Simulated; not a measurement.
# MnO (Manganosite): further runs on the relaxed cell, part 2 of 4

The task, for MnO (Manganosite): see whether it has a gap, which orbitals make up the states near it and how charge is shared and relax it again with other functionals.

DFT PBE, scalar-relativistic, plane waves, PAW. Earlier steps stand in the parts before. Steps at another level of theory say so in their titles or inputs.

## 3. Relaxing with PBEsol

The input, input.yaml:

```yaml
crystal:
  lattice:
    - [0.0, 2.2213307714, 2.2213307714]
    - [2.2213307714, 0.0, 2.2213307714]
    - [2.2213307714, 2.2213307714, 0.0]
  atoms:
    - { symbol: Mn, position: [0.0, 0.0, 0.0], spin: 4.44 }
    - { symbol: O, position: [0.5, 0.5, 0.5], spin: 0.25 }
basis:
  ecutwfc: 420
kpoints:
  mp_grid: { grid: [16, 16, 16] }
hamiltonian:
  xc: pbesol
scf:
  occupations: { method: gaussian, width: 0.1 }
output:
  forces: true
  stress: true
  eigenvalues: true
  populations: true
magnetization:
  spin_polarized: true
relax:
  adjacent_minimum: "off"
  f_tol: 0.005
  max_steps: 50
  cell: { stress_tol: 0.05 }
```

Launch:

```bash
$ dft run input.yaml --threads 1 --pin off --max-ram 2560MiB --backend cpu --events-out ev --progress --plain --runs-dir out
```

Output:

```text
Warning: RAYON_NUM_THREADS=1 ignored (pool sized by the plan → 1); use --threads N
Engine: dft, aarch64-unknown-linux-gnu
Pseudopotentials: kind: paw
Pseudopotential: Mn, paw, valence charge 15, recommended cutoff 420 eV (normal), Mn.paw
Pseudopotential: O, paw, valence charge 6, recommended cutoff 420 eV (normal), O.paw
Functional definition: PBEsol
  exchange = pbesol_x
  correlation = pbesol_c
Crystal: 2 atoms, lattice volume = 21.921 Å³
Basis set: ecut = 420 eV, 411 PW (Γ), exchange–correlation on 48×48×48 points (8 copies of the dense FFT grid, shifted against one another)
Bands: 17, of which v1, the nominal top of the filled ones, is band 11 counted from 1 (10 counted from 0)
Symmetry: 48 space group operations
Space group: Fm-3m (ITA 225), of the structure as read, at distance tolerance 2.8e-5 Å
Magnetic group: BNS 225.116 (UNI 1618), of the structure as read, at distance tolerance 2.8e-5 Å
k-points: 145 of 4096
Non-local potential: Mn, projectors of the file, l = 0: 3, l = 1: 2, l = 2: 3, l = 3: 1
Non-local potential: O, projectors of the file, l = 0: 2, l = 1: 2, l = 2: 1
PAW form: soft (Blöchl's): semilocal exchange-correlation on the pseudo side does not see the compensation charge
PAW frozen core: Mn, regenerated for the run's functional, and the local potential with it (the file was generated under x = pbe(κ = 0.804, μ = 0.2195149727645171), c = pbe(β = 0.06672455060314922))
PAW frozen core: O, regenerated for the run's functional, and the local potential with it (the file was generated under x = pbe(κ = 0.804, μ = 0.2195149727645171), c = pbe(β = 0.06672455060314922))
PAW one-centre angular grid: Mn, 590 points (default); XC on 64 Gauss nodes
PAW one-centre angular grid: O, 110 points (default); XC on 64 Gauss nodes
Initial density: superposition of atomic densities (chi_scale 0.1, normalization cell, long waves kept (reshape's long-wave potential 0.00 eV rms))
Starting moments: Σ|m| = 4.69 μB on 2 of 2 sites
Initial wavefunctions: pseudopotential atomic-orbital guess
Functional: x = pbesol(κ = 0.804, μ = 0.12345679012345678), c = pbesol(β = 0.046)
SCF iter   1: F=—  HF=-4429.741222 eV  |F-HF|=—  |Δ(HF+E_count)|=         —  Δρ=1.21e-1 (↑1.21e-1 ↓8.49e-2)  dr2=7.87e0  dr2_m=1.53e-1  M=4.516 μB ∫|m|=4.516 μB  β_m=0.30  ethr=3.10e-3  ⟨swp⟩=3.7  Hψ=19873  notcnv=0
Mixer restart at iter 1: flushing history
preconditioner: auto → none  [metal: Δε(μ)=0.020 eV  Ē_g=12.534 eV  σ=0.100 eV  W_gap=0.11  n_scr=8 (ndim 8)  ℏωp=28.6 eV  f_vac=0.000  D(μ)=0.88/eV (n_scr^D=8)  sad-step TF]
SCF iter   2: F=—  HF=-4428.696985 eV  |F-HF|=—  |Δ(HF+E_count)|=    1.04e0  Δρ=5.60e-2 (↑5.60e-2 ↓4.20e-2)  dr2=2.09e0  dr2_m=3.09e-2  M=4.541 μB ∫|m|=4.541 μB  β_m=0.43  ethr=3.10e-3  ⟨swp⟩=3.1  Hψ=11647  notcnv=0  defer=502
SCF iter   3: F=—  HF=-4428.725216 eV  |F-HF|=—  |Δ(HF+E_count)|=   2.82e-2  Δρ=1.62e-2 (↑1.62e-2 ↓1.24e-2)  dr2=8.55e-2  dr2_m=1.95e-3  M=4.580 μB ∫|m|=4.580 μB  β_m=0.57  ethr=3.10e-3  ⟨swp⟩=3.1  Hψ=10502  notcnv=0  defer=497
SCF iter   4: F=—  HF=-4429.185474 eV  |F-HF|=—  |Δ(HF+E_count)|=         —  Δρ=1.05e-2 (↑4.76e-3 ↓1.05e-2)  dr2=3.17e-2  dr2_m=4.27e-3  M=4.645 μB ∫|m|=4.645 μB  β_m=0.57  ethr=4.07e-4  ⟨swp⟩=2.0  Hψ=9669  notcnv=0  defer=497
Mixer restart at iter 4: flushing history
SCF iter   5: F=—  HF=-4429.283352 eV  |F-HF|=—  |Δ(HF+E_count)|=   9.79e-2  Δρ=1.11e-2 (↑1.11e-2 ↓5.49e-3)  dr2=9.42e-3  dr2_m=1.20e-2  M=4.695 μB ∫|m|=4.695 μB  β_m=0.61  ethr=1.51e-4  ⟨swp⟩=2.1  Hψ=8801  notcnv=0  defer=496
SCF iter   6: F=—  HF=-4429.300906 eV  |F-HF|=—  |Δ(HF+E_count)|=   1.76e-2  Δρ=4.87e-3 (↑1.88e-3 ↓4.87e-3)  dr2=6.68e-3  dr2_m=1.18e-3  M=4.696 μB ∫|m|=4.696 μB  β_m=0.66  ethr=4.48e-5  ⟨swp⟩=2.2  Hψ=10265  notcnv=0  defer=491
SCF iter   7: F=—  HF=-4429.310749 eV  |F-HF|=—  |Δ(HF+E_count)|=   9.84e-3  Δρ=1.27e-3 (↑1.27e-3 ↓1.08e-3)  dr2=1.00e-3  dr2_m=6.30e-6  M=4.727 μB ∫|m|=4.727 μB  β_m=0.70  ethr=3.18e-5  ⟨swp⟩=2.0  Hψ=8263  notcnv=0  defer=491
SCF iter   8: F=—  HF=-4429.312023 eV  |F-HF|=—  |Δ(HF+E_count)|=   1.27e-3  Δρ=9.27e-4 (↑9.27e-4 ↓2.06e-4)  dr2=1.07e-4  dr2_m=4.60e-5  M=4.725 μB ∫|m|=4.725 μB  β_m=0.63  ethr=4.77e-6  ⟨swp⟩=2.0  Hψ=8266  notcnv=0  defer=476
SCF iter   9: F=—  HF=-4429.311974 eV  |F-HF|=—  |Δ(HF+E_count)|=   4.88e-5  Δρ=1.51e-4 (↑1.51e-4 ↓1.03e-4)  dr2=1.33e-5  dr2_m=1.90e-7  M=4.723 μB ∫|m|=4.723 μB  β_m=0.75  ethr=5.08e-7  ⟨swp⟩=2.5  Hψ=7119  notcnv=0  defer=473
SCF iter  10: F=—  HF=-4429.311993 eV  |F-HF|=—  |Δ(HF+E_count)|=   1.82e-5  Δρ=1.68e-5 (↑1.53e-5 ↓1.68e-5)  dr2=1.23e-8  dr2_m=4.64e-8  M=4.723 μB ∫|m|=4.723 μB  β_m=0.88  ethr=6.32e-8  ⟨swp⟩=2.0  Hψ=6796  notcnv=0  defer=473
SCF iter  11: F=-4429.311993 eV  HF=-4429.311993 eV  |F-HF|=4.12e-9  |Δ(HF+E_count)|=   1.44e-9  Δρ=3.66e-6 (↑1.64e-6 ↓3.66e-6)  dr2=5.09e-9  dr2_m=2.92e-10  M=4.723 μB ∫|m|=4.723 μB  ethr=5.84e-11  ⟨swp⟩=4.2  Hψ=19728  notcnv=0
SCF 1 converged in 11 iterations: F = -4429.311993 eV  dr2 = 5.09e-9
relax step   1: F+E_penalty+E_count = -4429.31199253 eV  Δ(F+E_penalty+E_count) = +0.000e0 eV  max|allowed force component| = 1.479e-29 eV/Å  Δτ_max = 0.0000 Å  P = -7.568 GPa  Ω = 21.921 Å³  (11 SCF iters, dr2 threshold 1.00e-7 eV, accepted)
Crystal: 2 atoms, lattice volume = 21.173 Å³
Initial density: handed on by an earlier stage of this run
Starting moments: Σ|m| = 4.69 μB on 2 of 2 sites; this step starts from the density that it was given
Initial wavefunctions: those handed on with the density
iter 1 solved again at ethr=1.45e-5 eV; its pass at ethr=3.10e-3 eV (dr2=3.04e-3 eV) is discarded
SCF iter   1: F=—  HF=-4429.341621 eV  |F-HF|=—  |Δ(HF+E_count)|=         —  Δρ=6.61e-3 (↑5.74e-3 ↓6.61e-3)  dr2=3.00e-3  dr2_m=6.67e-3  M=4.623 μB ∫|m|=4.623 μB  β_m=0.30  ethr=1.45e-5  ⟨swp⟩=1.0  Hψ=26664  notcnv=0
preconditioner: auto → none  [metal: Δε(μ)=0.044 eV  Ē_g=13.363 eV  σ=0.100 eV  W_gap=0.24  n_scr=8 (ndim 8)  ℏωp=29.1 eV  f_vac=0.000  D(μ)=0.87/eV (n_scr^D=8)]
SCF iter   2: F=—  HF=-4429.341760 eV  |F-HF|=—  |Δ(HF+E_count)|=   1.39e-4  Δρ=4.77e-3 (↑4.77e-3 ↓4.38e-3)  dr2=3.72e-4  dr2_m=3.81e-3  M=4.623 μB ∫|m|=4.623 μB  β_m=0.57  ethr=1.43e-5  ⟨swp⟩=1.9  Hψ=6042  notcnv=0
SCF iter   3: F=—  HF=-4429.342818 eV  |F-HF|=—  |Δ(HF+E_count)|=   1.06e-3  Δρ=1.59e-3 (↑1.17e-3 ↓1.59e-3)  dr2=1.24e-3  dr2_m=2.78e-5  M=4.624 μB ∫|m|=4.624 μB  β_m=0.50  ethr=1.77e-6  ⟨swp⟩=2.0  Hψ=8589  notcnv=0
SCF iter   4: F=—  HF=-4429.342618 eV  |F-HF|=—  |Δ(HF+E_count)|=   1.99e-4  Δρ=3.59e-4 (↑3.59e-4 ↓2.18e-4)  dr2=5.08e-6  dr2_m=1.45e-5  M=4.621 μB ∫|m|=4.621 μB  β_m=0.49  ethr=1.77e-6  ⟨swp⟩=2.0  Hψ=8527  notcnv=0
SCF iter   5: F=—  HF=-4429.342630 eV  |F-HF|=—  |Δ(HF+E_count)|=   1.19e-5  Δρ=9.57e-5 (↑9.57e-5 ↓7.42e-5)  dr2=1.43e-6  dr2_m=9.41e-7  M=4.622 μB ∫|m|=4.622 μB  β_m=0.73  ethr=2.42e-8  ⟨swp⟩=2.7  Hψ=7801  notcnv=0
SCF iter   6: F=—  HF=-4429.342633 eV  |F-HF|=—  |Δ(HF+E_count)|=   2.54e-6  Δρ=1.36e-5 (↑8.66e-6 ↓1.36e-5)  dr2=2.11e-8  dr2_m=1.84e-8  M=4.622 μB ∫|m|=4.622 μB  β_m=0.86  ethr=6.81e-9  ⟨swp⟩=2.5  Hψ=7056  notcnv=0
SCF iter   7: F=-4429.342633 eV  HF=-4429.342633 eV  |F-HF|=3.01e-9  |Δ(HF+E_count)|=   7.64e-9  Δρ=3.61e-6 (↑1.62e-6 ↓3.61e-6)  dr2=3.60e-9  dr2_m=6.99e-10  M=4.622 μB ∫|m|=4.622 μB  ethr=1.00e-10  ⟨swp⟩=1.9  Hψ=13475  notcnv=0
SCF 2 converged in 7 iterations: F = -4429.342633 eV  dr2 = 3.60e-9
relax step   2: F+E_penalty+E_count = -4429.34263286 eV  Δ(F+E_penalty+E_count) = -3.064e-2 eV  max|allowed force component| = 6.738e-30 eV/Å  Δτ_max = 0.0000 Å  P = -4.077 GPa  Ω = 21.173 Å³  energy of the carried Pulay correction = +3.044e-3 eV  (7 SCF iters, dr2 threshold 2.00e-7 eV, accepted)
Crystal: 2 atoms, lattice volume = 20.362 Å³
iter 1 solved again at ethr=1.41e-5 eV; its pass at ethr=3.10e-3 eV (dr2=2.97e-3 eV) is discarded
SCF iter   1: F=—  HF=-4429.352125 eV  |F-HF|=—  |Δ(HF+E_count)|=         —  Δρ=7.35e-3 (↑6.35e-3 ↓7.35e-3)  dr2=2.92e-3  dr2_m=8.02e-3  M=4.517 μB ∫|m|=4.517 μB  β_m=0.30  ethr=1.41e-5  ⟨swp⟩=1.1  Hψ=26816  notcnv=0
preconditioner: auto → none  [metal: Δε(μ)=0.019 eV  Ē_g=13.677 eV  σ=0.100 eV  W_gap=0.11  n_scr=8 (ndim 8)  ℏωp=29.7 eV  f_vac=0.000  D(μ)=1.09/eV (n_scr^D=14)]
SCF iter   2: F=—  HF=-4429.352850 eV  |F-HF|=—  |Δ(HF+E_count)|=   7.25e-4  Δρ=5.28e-3 (↑5.28e-3 ↓4.95e-3)  dr2=4.26e-4  dr2_m=4.60e-3  M=4.515 μB ∫|m|=4.515 μB  β_m=0.60  ethr=1.39e-5  ⟨swp⟩=1.8  Hψ=5918  notcnv=0
SCF iter   3: F=—  HF=-4429.354917 eV  |F-HF|=—  |Δ(HF+E_count)|=   2.07e-3  Δρ=1.76e-3 (↑1.76e-3 ↓1.70e-3)  dr2=1.83e-3  dr2_m=1.78e-5  M=4.517 μB ∫|m|=4.517 μB  β_m=0.50  ethr=2.03e-6  ⟨swp⟩=2.0  Hψ=8658  notcnv=0
SCF iter   4: F=—  HF=-4429.354577 eV  |F-HF|=—  |Δ(HF+E_count)|=   3.40e-4  Δρ=5.23e-4 (↑5.23e-4 ↓3.32e-4)  dr2=7.67e-6  dr2_m=3.14e-5  M=4.511 μB ∫|m|=4.511 μB  β_m=0.50  ethr=2.03e-6  ⟨swp⟩=2.0  Hψ=8743  notcnv=0
SCF iter   5: F=—  HF=-4429.354596 eV  |F-HF|=—  |Δ(HF+E_count)|=   1.89e-5  Δρ=1.10e-4 (↑1.10e-4 ↓7.79e-5)  dr2=2.13e-6  dr2_m=9.31e-7  M=4.512 μB ∫|m|=4.512 μB  β_m=0.71  ethr=3.65e-8  ⟨swp⟩=2.7  Hψ=8003  notcnv=0
SCF iter   6: F=—  HF=-4429.354598 eV  |F-HF|=—  |Δ(HF+E_count)|=   1.81e-6  Δρ=2.16e-5 (↑1.19e-5 ↓2.16e-5)  dr2=9.44e-8  dr2_m=2.73e-8  M=4.511 μB ∫|m|=4.511 μB  β_m=0.86  ethr=1.01e-8  ⟨swp⟩=2.3  Hψ=6792  notcnv=0
SCF iter   7: F=-4429.354598 eV  HF=-4429.354598 eV  |F-HF|=1.99e-8  |Δ(HF+E_count)|=   1.16e-8  Δρ=8.71e-6 (↑2.65e-6 ↓8.71e-6)  dr2=2.33e-8  dr2_m=2.49e-9  M=4.511 μB ∫|m|=4.511 μB  ethr=4.50e-10  ⟨swp⟩=2.0  Hψ=15263  notcnv=0
SCF 3 converged in 7 iterations: F = -4429.354598 eV  dr2 = 2.33e-8
relax step   3: F+E_penalty+E_count = -4429.35459780 eV  Δ(F+E_penalty+E_count) = -1.196e-2 eV  max|allowed force component| = 6.311e-30 eV/Å  Δτ_max = 0.0000 Å  P = +0.689 GPa  Ω = 20.362 Å³  energy of the carried Pulay correction = +6.466e-3 eV  (7 SCF iters, dr2 threshold 2.00e-7 eV, accepted)
[... 11 lines left out ...]
relax step   4: F+E_penalty+E_count = -4429.35437395 eV  Δ(F+E_penalty+E_count) = +2.238e-4 eV  max|allowed force component| = 6.285e-29 eV/Å  Δτ_max = 0.0000 Å  P = +0.051 GPa  Ω = 20.476 Å³  energy of the carried Pulay correction = +5.979e-3 eV  (7 SCF iters, dr2 threshold 2.00e-7 eV, accepted)
[... 10 lines left out ...]
relax step   5: F+E_penalty+E_count = -4429.35433668 eV  Δ(F+E_penalty+E_count) = +3.727e-5 eV  max|allowed force component| = 7.987e-30 eV/Å  Δτ_max = 0.0000 Å  P = -0.001 GPa  Ω = 20.485 Å³  energy of the carried Pulay correction = +5.941e-3 eV  (6 SCF iters, dr2 threshold 6.41e-9 eV, accepted)
[... 13 lines left out ...]
relax step   6: F+E_penalty+E_count = -4429.35009787 eV  Δ(F+E_penalty+E_count) = +4.239e-3 eV  max|allowed force component| = 6.229e-30 eV/Å  Δτ_max = 0.0000 Å  P = -0.359 GPa  Ω = 20.485 Å³  stress off target by 3.59e-1 GPa  SCF on the basis re-selected at this cell (its energy is not comparable with the rows above)  (9 SCF iters)
[... 11 lines left out ...]
relax step   7: F+E_penalty+E_count = -4429.35043117 eV  Δ(F+E_penalty+E_count) = -3.333e-4 eV  max|allowed force component| = 3.517e-30 eV/Å  Δτ_max = 0.0000 Å  P = -0.002 GPa  Ω = 20.421 Å³  energy of the carried Pulay correction = +2.626e-4 eV  (6 SCF iters, dr2 threshold 2.00e-7 eV, accepted)
iter 1 solved again at ethr=6.95e-10 eV; its pass at ethr=3.10e-3 eV (dr2=1.46e-7 eV) is discarded
SCF iter   1: F=—  HF=-4429.350120 eV  |F-HF|=—  |Δ(HF+E_count)|=         —  Δρ=2.43e-5 (↑2.43e-5 ↓2.31e-5)  dr2=1.71e-7  dr2_m=1.60e-8  M=4.522 μB ∫|m|=4.522 μB  β_m=0.65  ethr=6.95e-10  ⟨swp⟩=3.2  Hψ=35156  notcnv=0
preconditioner: auto → none  [metal: Δε(μ)=0.008 eV  Ē_g=13.673 eV  σ=0.100 eV  W_gap=0.04  n_scr=0 (ndim 8)  ℏωp=29.6 eV  f_vac=0.000  D(μ)=1.09/eV (n_scr^D=14)]
SCF iter   2: F=—  HF=-4429.350120 eV  |F-HF|=—  |Δ(HF+E_count)|=   1.82e-7  Δρ=1.75e-5 (↑1.75e-5 ↓1.52e-5)  dr2=1.54e-7  dr2_m=1.80e-9  M=4.522 μB ∫|m|=4.522 μB  β_m=0.35  ethr=6.95e-10  ⟨swp⟩=2.0  Hψ=6812  notcnv=0
SCF iter   3: F=—  HF=-4429.350120 eV  |F-HF|=—  |Δ(HF+E_count)|=   4.19e-8  Δρ=6.67e-6 (↑6.67e-6 ↓6.28e-6)  dr2=9.58e-9  dr2_m=5.62e-10  M=4.522 μB ∫|m|=4.522 μB  β_m=0.63  ethr=6.95e-10  ⟨swp⟩=2.0  Hψ=6578  notcnv=0
SCF iter   4: F=—  HF=-4429.350120 eV  |F-HF|=—  |Δ(HF+E_count)|=   4.93e-8  Δρ=3.28e-6 (↑2.29e-6 ↓3.28e-6)  dr2=4.47e-9  dr2_m=3.26e-10  M=4.522 μB ∫|m|=4.522 μB  β_m=0.70  ethr=4.56e-11  ⟨swp⟩=2.0  Hψ=6709  notcnv=0
SCF iter   5: F=—  HF=-4429.350120 eV  |F-HF|=—  |Δ(HF+E_count)|=   8.05e-9  Δρ=3.41e-6 (↑3.41e-6 ↓1.53e-6)  dr2=6.99e-10  dr2_m=1.03e-9  M=4.522 μB ∫|m|=4.522 μB  β_m=0.74  ethr=2.13e-11  ⟨swp⟩=2.1  Hψ=7035  notcnv=0
SCF iter   6: F=—  HF=-4429.350120 eV  |F-HF|=—  |Δ(HF+E_count)|=  1.20e-10  Δρ=1.20e-7 (↑1.20e-7 ↓6.34e-8)  dr2=4.84e-12  dr2_m=6.24e-13  M=4.522 μB ∫|m|=4.522 μB  β_m=0.87  ethr=3.33e-12  ⟨swp⟩=2.3  Hψ=7349  notcnv=0
SCF iter   7: F=-4429.350120 eV  HF=-4429.350120 eV  |F-HF|=2.73e-12  |Δ(HF+E_count)|=  2.18e-11  Δρ=1.05e-7 (↑1.05e-7 ↓4.46e-8)  dr2=4.13e-12  dr2_m=2.34e-13  M=4.522 μB ∫|m|=4.522 μB  ethr=1.00e-12  ⟨swp⟩=3.2  Hψ=16747  notcnv=0
SCF 8 converged in 7 iterations: F = -4429.350120 eV  dr2 = 4.13e-12
relax step   8: F+E_penalty+E_count = -4429.35012018 eV  Δ(F+E_penalty+E_count) = +3.110e-4 eV  max|allowed force component| = 5.916e-30 eV/Å  Δτ_max = 0.0000 Å  P = -0.013 GPa  Ω = 20.421 Å³  stress off target by 1.30e-2 GPa  SCF on the basis re-selected at this cell (its energy is not comparable with the rows above)  (7 SCF iters)
basis re-selected at this cell: Δ(F+E_penalty+E_count) = +3.110e-4 eV, ΔP = -0.011 GPa vs the last step (what re-selecting the basis moved, of the pressure what is left beyond the Pulay correction that the steps carried, after the strain that the cell walked since its last selection, with what the two solves' SCF thresholds leave and, on support functions, any second-order correction that the steps lacked; it is no measure of the basis error at this ecutwfc). This SCF's stress stands 1.30e-2 GPa from its target on what of the cell is left free (relax.cell.stress_tol is 5.00e-2 GPa) and its largest allowed force component is 5.92e-30 eV/Å (relax.f_tol is 5.00e-3 eV/Å): within both
SCF converged after 7 iterations
Magnetization: 4.5218 μB (12.7609 up, 8.2391 down)
Absolute magnetization: 4.5218 μB (∫|ρ↑−ρ↓|, with the PAW one-centre terms)
Spin contamination: 0.0148 ħ² per cell (⟨S²⟩ above its minimum at these occupations)
Per-site moments (μB) at R_I (Å): [(3.8194985974099205, 0.894902418121097), (0.212638903790037, 0.894902418121097)]
Free energy (F): -4429.350120 eV
Harris-Foulkes:  -4429.350120 eV  (|F-HF|=2.73e-12)
Internal energy: -4429.344681 eV  (E = F + TS)
E sigma→0 (E₀):  -4429.347400 eV
Entropy (-TS):   -0.005440 eV (-2.720 meV/atom)
Fermi energy:    14.670132 eV
--- Per-component energies (eV) ---
  E_band       = -224.808330
  E_kinetic    = 475.599464
  E_local      = -2144.054842  (includes V_loc(G=0)·N_el)
  E_nonlocal   = 303.207969
  E_hartree    = 859.859577
  E_xc         = -183.369048
  E_vxc        = -235.507179  (∫ρ·V_xc dr)
  E_paw        = -1429.639859  (= ΣΔE_a)
  E_vpaw       = -343.775346  (= ΣTr[D̂ρ^β])
  E_aug_tail   = 0.002397  (compensation charges beyond the density's cutoff)
  E_ewald      = -2311.155277
  E_core_change = 0.204938  (= ΣΔE_core)
  E_smearing   = -0.005440  (= −TS)
  E_closure    = -0.000000  (closes the sum)
  Σ components = -4429.350120   (vs F -4429.350120, Δ=0.00e0)
--- Forces (eV/Å), atoms counted from 1 ---
  atom   1  Mn    -0.00000000     0.00000000    -0.00000000
  atom   2  O      0.00000000    -0.00000000    -0.00000000
  max |Σ_I F_I| component: 9.20e-30 eV/Å
--- Stress (GPa, compression-positive) ---
       -0.013036      -0.000000      -0.000000
       -0.000000      -0.013036       0.000000
       -0.000000       0.000000      -0.013036
  P = ⅓ Tr σ = -0.0130 GPa (-0.130 kbar)
--- Band table (eV; the first three rows and the last of 290) ---
  k-point 0 ↑: bands = ["-66.6285", "-35.4851", "-35.4851", "-35.4851", "-6.2857", "10.4563", "10.4563", "10.4563", "11.3642", "11.3642", "11.3642", "11.9498", "11.9498", "14.3464", "28.5958", "31.3133", "31.3133"]
  k-point 1 ↑: bands = ["-66.6282", "-35.4886", "-35.4856", "-35.4856", "-6.2463", "10.0516", "10.2079", "10.2079", "11.4267", "11.4267", "11.5055", "12.1939", "12.1939", "14.6377", "28.1711", "31.2040", "31.2040"]
  k-point 2 ↑: bands = ["-66.6271", "-35.4985", "-35.4868", "-35.4868", "-6.1320", "9.2461", "9.7346", "9.7346", "11.5460", "11.5460", "11.6936", "12.7160", "12.7160", "15.3381", "27.1685", "30.7882", "30.7882"]
  k-point 144 ↓: bands = ["-62.1217", "-31.1400", "-31.1400", "-31.1122", "-4.6500", "8.3193", "8.3193", "8.8149", "15.6779", "15.6779", "16.7496", "16.9686", "17.5362", "23.9052", "24.5017", "24.5017", "27.6102"]
--- Relaxed structure (6 steps of the walk, 6 accepted, 2 SCFs on fresh bases) ---
  F+E_penalty+E_count = -4429.35012018 eV   max|allowed force component| = 5.916e-30 eV/Å   (the final SCF, on the basis selected at the relaxed cell)
  cell:  # Å, volume = 20.4214 Å³
    - [-2.101840963569431e-33, 2.1694604075662958, 2.1694604075662958]
    - [2.1694604075662958, 5.6049092361851485e-34, 2.1694604075662958]
    - [2.1694604075662958, 2.1694604075662958, -7.770442350165775e-34]
  atoms:
    - { symbol: Mn, position: [-6.886457439904183e-36, 8.128277634143178e-36, 8.354063123902008e-36] }
    - { symbol: O, position: [0.5, 0.5, 0.5] }
--- Löwdin populations: 2 sites ---
  site symbol       q [e]    m [muB]
     0     Mn     13.9150     4.2454
     1      O      6.9650     0.2649
  spilling = 0.005714 (of n_electrons = 21.000000)
```

Wall time 70 s (1 thread of an Arm CPU, shared host); peak memory 0.39 GiB.

Relaxation path:

```
step  energy from step 1 (eV/cell)  largest force component (eV/Å)  pressure (GPa)  volume (Å³)
   1                        0.0000                          0.0000           -7.57        21.92
   2                       -0.0306                          0.0000           -4.08        21.17
   3                       -0.0426                          0.0000            0.69        20.36
   4                       -0.0424                          0.0000            0.05        20.48
   5                       -0.0423                          0.0000            0.00        20.48
   6                       -0.0381                          0.0000           -0.36        20.48
   7                       -0.0384                          0.0000            0.00        20.42
   8                       -0.0381                          0.0000           -0.01        20.42
```

Step 1 is the start. Steps 6, 8 each repeat the geometry before them on a plane-wave basis chosen anew, so the energy can jump there without any move.

Lengths and angles in the start's conventional setting:

|  | before | after | change |
| --- | --- | --- | --- |
| a (Å) | 4.443 | 4.339 | -2.3 % |
| b (Å) | 4.443 | 4.339 | -2.3 % |
| c (Å) | 4.443 | 4.339 | -2.3 % |
| volume (Å³/atom) | 10.96 | 10.21 | -6.8 % |
| shortest distance (Å) | 2.221 | 2.169 | -2.3 % |
| space group (0.01 Å) | Fm-3m | Fm-3m | same |

Forces and stress were held to the start's 48 operations: a distortion of lower symmetry was not tested.

Site by site:

```csv
atom,moment in the atom's sphere (μB),Löwdin electrons
Mn1,3.82,13.91
O2,0.21,6.96
```

(Continued in part 3 of 4.)
